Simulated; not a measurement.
# Ga2O3: lattice vibrations and screening, part 3 of 3

The task, for Ga2O3: relax to small forces and stress, get the zone-centre modes and read the electric field gradients at the nuclei.

DFT PBEsol, scalar-relativistic, plane waves, PAW. Earlier steps stand in the parts before.

### Step 4. Electric field gradients at the nuclei

The input, input.yaml:

```yaml
crystal:
  lattice:
    - [2.5001693897, 1.4434734702, 4.4828774105]
    - [-2.5001693897, 1.4434734702, 4.4828774105]
    - [0.0, -2.8869469403, 4.4828774105]
  atoms:
    - { symbol: Ga, position: [0.3557027802, 0.3557027802, 0.3557027802] }
    - { symbol: Ga, position: [0.1442972198, 0.1442972198, 0.1442972198] }
    - { symbol: Ga, position: [0.6442972198, 0.6442972198, 0.6442972198] }
    - { symbol: Ga, position: [0.8557027802, 0.8557027802, 0.8557027802] }
    - { symbol: O, position: [0.5527841071, 0.9472158929, 0.25] }
    - { symbol: O, position: [0.25, 0.5527841071, 0.9472158929] }
    - { symbol: O, position: [0.9472158929, 0.25, 0.5527841071] }
    - { symbol: O, position: [0.4472158929, 0.0527841071, 0.75] }
    - { symbol: O, position: [0.75, 0.4472158929, 0.0527841071] }
    - { symbol: O, position: [0.0527841071, 0.75, 0.4472158929] }
basis:
  ecutwfc: 420
kpoints:
  mp_grid: { grid: [6, 6, 6] }
hamiltonian:
  xc: pbesol
scf:
  occupations: { method: fixed }
output:
  forces: true
  stress: true
  eigenvalues: true
  efg: {}
checkpoint:
  read: start.run
  write: ck
  compress: false
  write_wavefunctions: false
  write_every: 100000
```

On the command line:

```bash
$ dft run input.yaml --threads 4 --pin off --max-ram 10240MiB --backend cpu --events-out ev --progress --plain --runs-dir out
```

The program printed:

```text
Warning: RAYON_NUM_THREADS=4 ignored (pool sized by the plan → 4); use --threads N
Engine: dft, x86_64-unknown-linux-gnu
Pseudopotentials: kind: paw
Pseudopotential: Ga, paw, valence charge 13, recommended cutoff 420 eV (normal), Ga.paw
Pseudopotential: O, paw, valence charge 6, recommended cutoff 420 eV (normal), O.paw
Functional definition: PBEsol
  exchange = pbesol_x
  correlation = pbesol_c
Crystal: 10 atoms, lattice volume = 97.070 Å³
Basis set: ecut = 420 eV, 1899 PW (Γ), exchange–correlation on 72×72×72 points (8 copies of the dense FFT grid, shifted against one another)
Bands: 54, of which v1, the nominal top of the filled ones, is band 44 counted from 1 (43 counted from 0)
Symmetry: 12 space group operations
Space group: R-3c (ITA 167), of the structure as read, at distance tolerance 4.6e-5 Å
k-points: 32 of 216
Non-local potential: Ga, projectors of the file, l = 0: 2, l = 1: 2, l = 2: 3, l = 3: 1
Non-local potential: O, projectors of the file, l = 0: 2, l = 1: 2, l = 2: 1
PAW form: soft (Blöchl's): semilocal exchange-correlation on the pseudo side does not see the compensation charge
PAW frozen core: Ga, regenerated for the run's functional, and the local potential with it (the file was generated under x = pbe(κ = 0.804, μ = 0.2195149727645171), c = pbe(β = 0.06672455060314922))
PAW frozen core: O, regenerated for the run's functional, and the local potential with it (the file was generated under x = pbe(κ = 0.804, μ = 0.2195149727645171), c = pbe(β = 0.06672455060314922))
PAW one-centre angular grid: Ga, 590 points (default); XC on 64 Gauss nodes
PAW one-centre angular grid: O, 110 points (default); XC on 64 Gauss nodes
Initial density: read from a saved state, or passed on in memory by an earlier SCF of this step, an earlier step, the calling program or the single point that the run made first
Stability of the state it starts from, as read at its close in the unpolarized treatment: not read negative (Ritz values of 1 − χ₀K, real part plus size of imaginary part, from 0.91 to 1.1, by its mixing steps under the symmetry group of the SCF that read it)
Initial wavefunctions: pseudopotential atomic-orbital guess
Functional: x = pbesol(κ = 0.804, μ = 0.12345679012345678), c = pbesol(β = 0.046)
iter 1 solved again at ethr=1.23e-8 eV; its pass at ethr=3.10e-3 eV (dr2=1.08e-5 eV) is discarded
SCF iter   1: F=—  HF=-18341.756087 eV  |F-HF|=—  |Δ(HF+E_count)|=         —  Δρ=1.71e-7  dr2=3.17e-11  ethr=1.23e-8  ⟨swp⟩=4.0  Hψ=10383  notcnv=0  defer=256
eigensolver tolerance schedule: the retry pair's looser diagonalisation over-reported the residual by 339914.85 of it (diagonalisation noise at an unbounded share of the residual, at the tolerance the schedule requests for it); recorded, not acted on — ethr = c·dr2/N_el stays at c = 1.0e-1
preconditioner: auto → Resta (q_TF=auto, 2.684 Å⁻¹)  ε∞=4.9  [insulator: Δε(μ)=2.697 eV  Ē_g=18.011 eV  n_scr=26 (ndim 8)  ℏωp=35.4 eV  f_vac=0.014  ε∞_Penn≈4.9]
SCF iter   2: F=-18341.756087 eV  HF=-18341.756087 eV  |F-HF|=7.28e-12  |Δ(HF+E_count)|=   1.71e-8  Δρ=1.22e-7  dr2=1.29e-11  ethr=1.00e-12  ⟨swp⟩=10.9  Hψ=7933  notcnv=0
SCF 1 converged in 2 iterations: F = -18341.756087 eV  dr2 = 1.29e-11
SCF converged after 2 iterations
Free energy (F): -18341.756087 eV
Harris-Foulkes:  -18341.756087 eV  (|F-HF|=7.28e-12)
Internal energy: -18341.756087 eV  (E = F + TS)
E sigma→0 (E₀):  -18341.756087 eV
Fermi energy:    8.994328 eV
--- Per-component energies (eV) ---
  E_band       = -5.556711
  E_kinetic    = 1518.891443
  E_local      = -8529.641750  (includes V_loc(G=0)·N_el)
  E_nonlocal   = 2029.025838
  E_hartree    = 3846.312276
  E_xc         = -705.554448
  E_vxc        = -788.042725  (∫ρ·V_xc dr)
  E_paw        = -8753.100557  (= ΣΔE_a)
  E_vpaw       = -1928.428244  (= ΣTr[D̂ρ^β])
  E_aug_tail   = 0.014500  (compensation charges beyond the density's cutoff)
  E_ewald      = -7751.367029
  E_core_change = 3.663639  (= ΣΔE_core)
  E_smearing   = -0.000000  (= −TS)
  E_closure    = 0.000000  (closes the sum)
  Σ components = -18341.756087   (vs F -18341.756087, Δ=0.00e0)
--- Forces (eV/Å), atoms counted from 1 ---
  atom   1  Ga     0.00000000    -0.00000000    -0.00000968
  atom   2  Ga     0.00000000     0.00000000     0.00000968
  atom   3  Ga    -0.00000000     0.00000000     0.00000968
  atom   4  Ga    -0.00000000    -0.00000000    -0.00000968
  atom   5  O      0.00006018     0.00000000    -0.00000000
  atom   6  O     -0.00003009     0.00005212    -0.00000000
  atom   7  O     -0.00003009    -0.00005212     0.00000000
  atom   8  O     -0.00006018    -0.00000000     0.00000000
  atom   9  O      0.00003009    -0.00005212     0.00000000
  atom  10  O      0.00003009     0.00005212    -0.00000000
  max |Σ_I F_I| component: 1.97e-17 eV/Å
--- Stress (GPa, compression-positive) ---
        0.003757       0.000000      -0.000000
        0.000000       0.003757      -0.000000
       -0.000000      -0.000000       0.003300
  P = ⅓ Tr σ = 0.0036 GPa (0.036 kbar)
--- PAW observables at the nuclei: V_zz in 10²¹ V/m², potentials from the cell's mean, atoms counted from 1 ---
  atom   1  Ga V_zz =    +2.571823   η = 0.0000   by run symmetry: allowed
            electrostatic potential = -4134.573629 V   contact ρ = none
  atom   2  Ga V_zz =    +2.571823   η = 0.0000   by run symmetry: allowed
            electrostatic potential = -4134.573629 V   contact ρ = none
  atom   3  Ga V_zz =    +2.571823   η = 0.0000   by run symmetry: allowed
            electrostatic potential = -4134.573629 V   contact ρ = none
  atom   4  Ga V_zz =    +2.571823   η = 0.0000   by run symmetry: allowed
            electrostatic potential = -4134.573629 V   contact ρ = none
  atom   5  O  V_zz =    -5.144566   η = 0.6051   by run symmetry: allowed
            electrostatic potential = -625.973556 V   contact ρ = none
  atom   6  O  V_zz =    -5.144566   η = 0.6051   by run symmetry: allowed
            electrostatic potential = -625.973556 V   contact ρ = none
  atom   7  O  V_zz =    -5.144566   η = 0.6051   by run symmetry: allowed
            electrostatic potential = -625.973556 V   contact ρ = none
  atom   8  O  V_zz =    -5.144566   η = 0.6051   by run symmetry: allowed
            electrostatic potential = -625.973556 V   contact ρ = none
  atom   9  O  V_zz =    -5.144566   η = 0.6051   by run symmetry: allowed
            electrostatic potential = -625.973556 V   contact ρ = none
  atom  10  O  V_zz =    -5.144566   η = 0.6051   by run symmetry: allowed
            electrostatic potential = -625.973556 V   contact ρ = none
--- Band table (eV; the first three rows and the last of 32) ---
  k-point 0: bands = ["-9.9276", "-7.9078", "-7.9078", "-7.8735", "-7.8539", "-7.8539", "-3.6928", "-3.6928", "-3.6008", "-3.6008", "-3.5293", "-3.5005", "-3.4536", "-3.4536", "-3.4158", "-3.4158", "-3.3612", "-3.3612", "-3.2860", "-3.2844", "-3.2844", "-3.2792", "-3.0388", "-3.0388", "-2.4243", "-2.4243", "1.7394", "2.4062", "3.6811", "3.6811", "4.7003", "5.0186", "5.3599", "5.3599", "5.6620", "7.9754", "7.9754", "8.4528", "8.4528", "8.6551", "8.6732", "8.6732", "8.7374", "8.7374", "11.6910", "15.5747", "15.6579", "17.7576", "19.0137", "19.0137", "19.1975", "19.7656", "19.9717", "19.9717"]
  k-point 1: bands = ["-9.8011", "-8.0380", "-7.9199", "-7.9138", "-7.8658", "-7.8406", "-3.6781", "-3.6752", "-3.5986", "-3.5929", "-3.5296", "-3.5012", "-3.4466", "-3.4447", "-3.4285", "-3.4222", "-3.3727", "-3.3656", "-3.2995", "-3.2850", "-3.2823", "-3.2243", "-3.0738", "-3.0352", "-2.5417", "-2.4629", "1.9029", "2.3719", "3.2979", "4.1883", "4.3681", "5.1732", "5.6265", "5.9924", "6.2697", "7.2102", "7.8545", "7.9597", "8.2205", "8.4296", "8.4597", "8.5423", "8.8046", "8.9173", "12.5474", "15.4752", "16.0257", "17.3943", "18.1440", "18.7381", "19.7230", "19.7749", "20.4630", "20.5890"]
  k-point 2: bands = ["-9.4465", "-8.4217", "-7.9527", "-7.9397", "-7.8761", "-7.8558", "-3.6520", "-3.6299", "-3.5815", "-3.5754", "-3.5281", "-3.5093", "-3.4649", "-3.4600", "-3.4253", "-3.4224", "-3.3826", "-3.3682", "-3.3247", "-3.2880", "-3.2793", "-3.1775", "-3.0597", "-3.0100", "-2.7544", "-2.5967", "2.2088", "2.7095", "2.7772", "4.2641", "4.9481", "5.6480", "5.7463", "6.4309", "6.8174", "6.9667", "7.2879", "7.3402", "7.9889", "8.0301", "8.2595", "8.3407", "8.7972", "8.9349", "14.0312", "15.3496", "16.0087", "16.6180", "18.0598", "18.3606", "19.6192", "20.1969", "20.4439", "20.8338"]
  k-point 31: bands = ["-9.0323", "-9.0323", "-7.8837", "-7.8837", "-7.8837", "-7.8837", "-3.6071", "-3.6071", "-3.6071", "-3.6071", "-3.5915", "-3.5915", "-3.4662", "-3.4662", "-3.4662", "-3.4662", "-3.2983", "-3.2983", "-3.2983", "-3.2983", "-3.2204", "-3.2204", "-2.8257", "-2.8257", "-2.8257", "-2.8257", "2.7294", "2.7294", "4.5579", "4.5579", "5.0430", "5.0430", "5.0430", "5.0430", "6.4792", "6.4792", "7.4962", "7.4962", "7.4962", "7.4962", "8.6897", "8.6897", "8.6897", "8.6897", "14.7528", "14.7528", "16.7425", "16.7425", "18.2922", "18.2922", "20.3886", "20.3886", "20.3886", "20.3886"]
```

Wall time 1.6 s (4 threads of Intel Xeon Platinum 8488C (Sapphire Rapids), shared host); peak memory 0.55 GiB.

Field gradients at the distinct sites:

| atom | V_zz (10²¹ V/m²) | η |
| --- | --- | --- |
| Ga1 | 2.57 | 0.00 |
| O5 | -5.14 | 0.61 |

### Step 5. Outcome

The summary covers parts 1 to 3.

```
                                 quantity                 value
optical modes at Γ (without the LO field)       152 to 671 cm⁻¹
                     ε∞, principal values      4.35, 4.48, 4.48
                    ε0 with the ions free      13.1, 13.1, 18.9
                        mean Born charges   Ga +3.29, O -2.19 e
                   LO modes for q along z         432, 666 cm⁻¹
                    largest V_zz, in size  5.14 ×10²¹ V/m² at O
```

No zone-centre mode is imaginary. That tests stability at Γ alone. O5 feels the strongest gradient, -5.14 ×10²¹ V/m². η reaches 0.61, at a site without such an axis as would force it to zero. Measured lattice constant a of Ga2O3: 4.982 Å (a printed reference work, monograph). This calculation gives 5.000 Å (+0.4 %). That is the cell relaxed with PBEsol. Against the measured lattice constant c of Ga2O3, 13.433 Å (a printed reference work, monograph), the calculated 13.449 Å is off by +0.1 %. The calculation is for a static lattice.
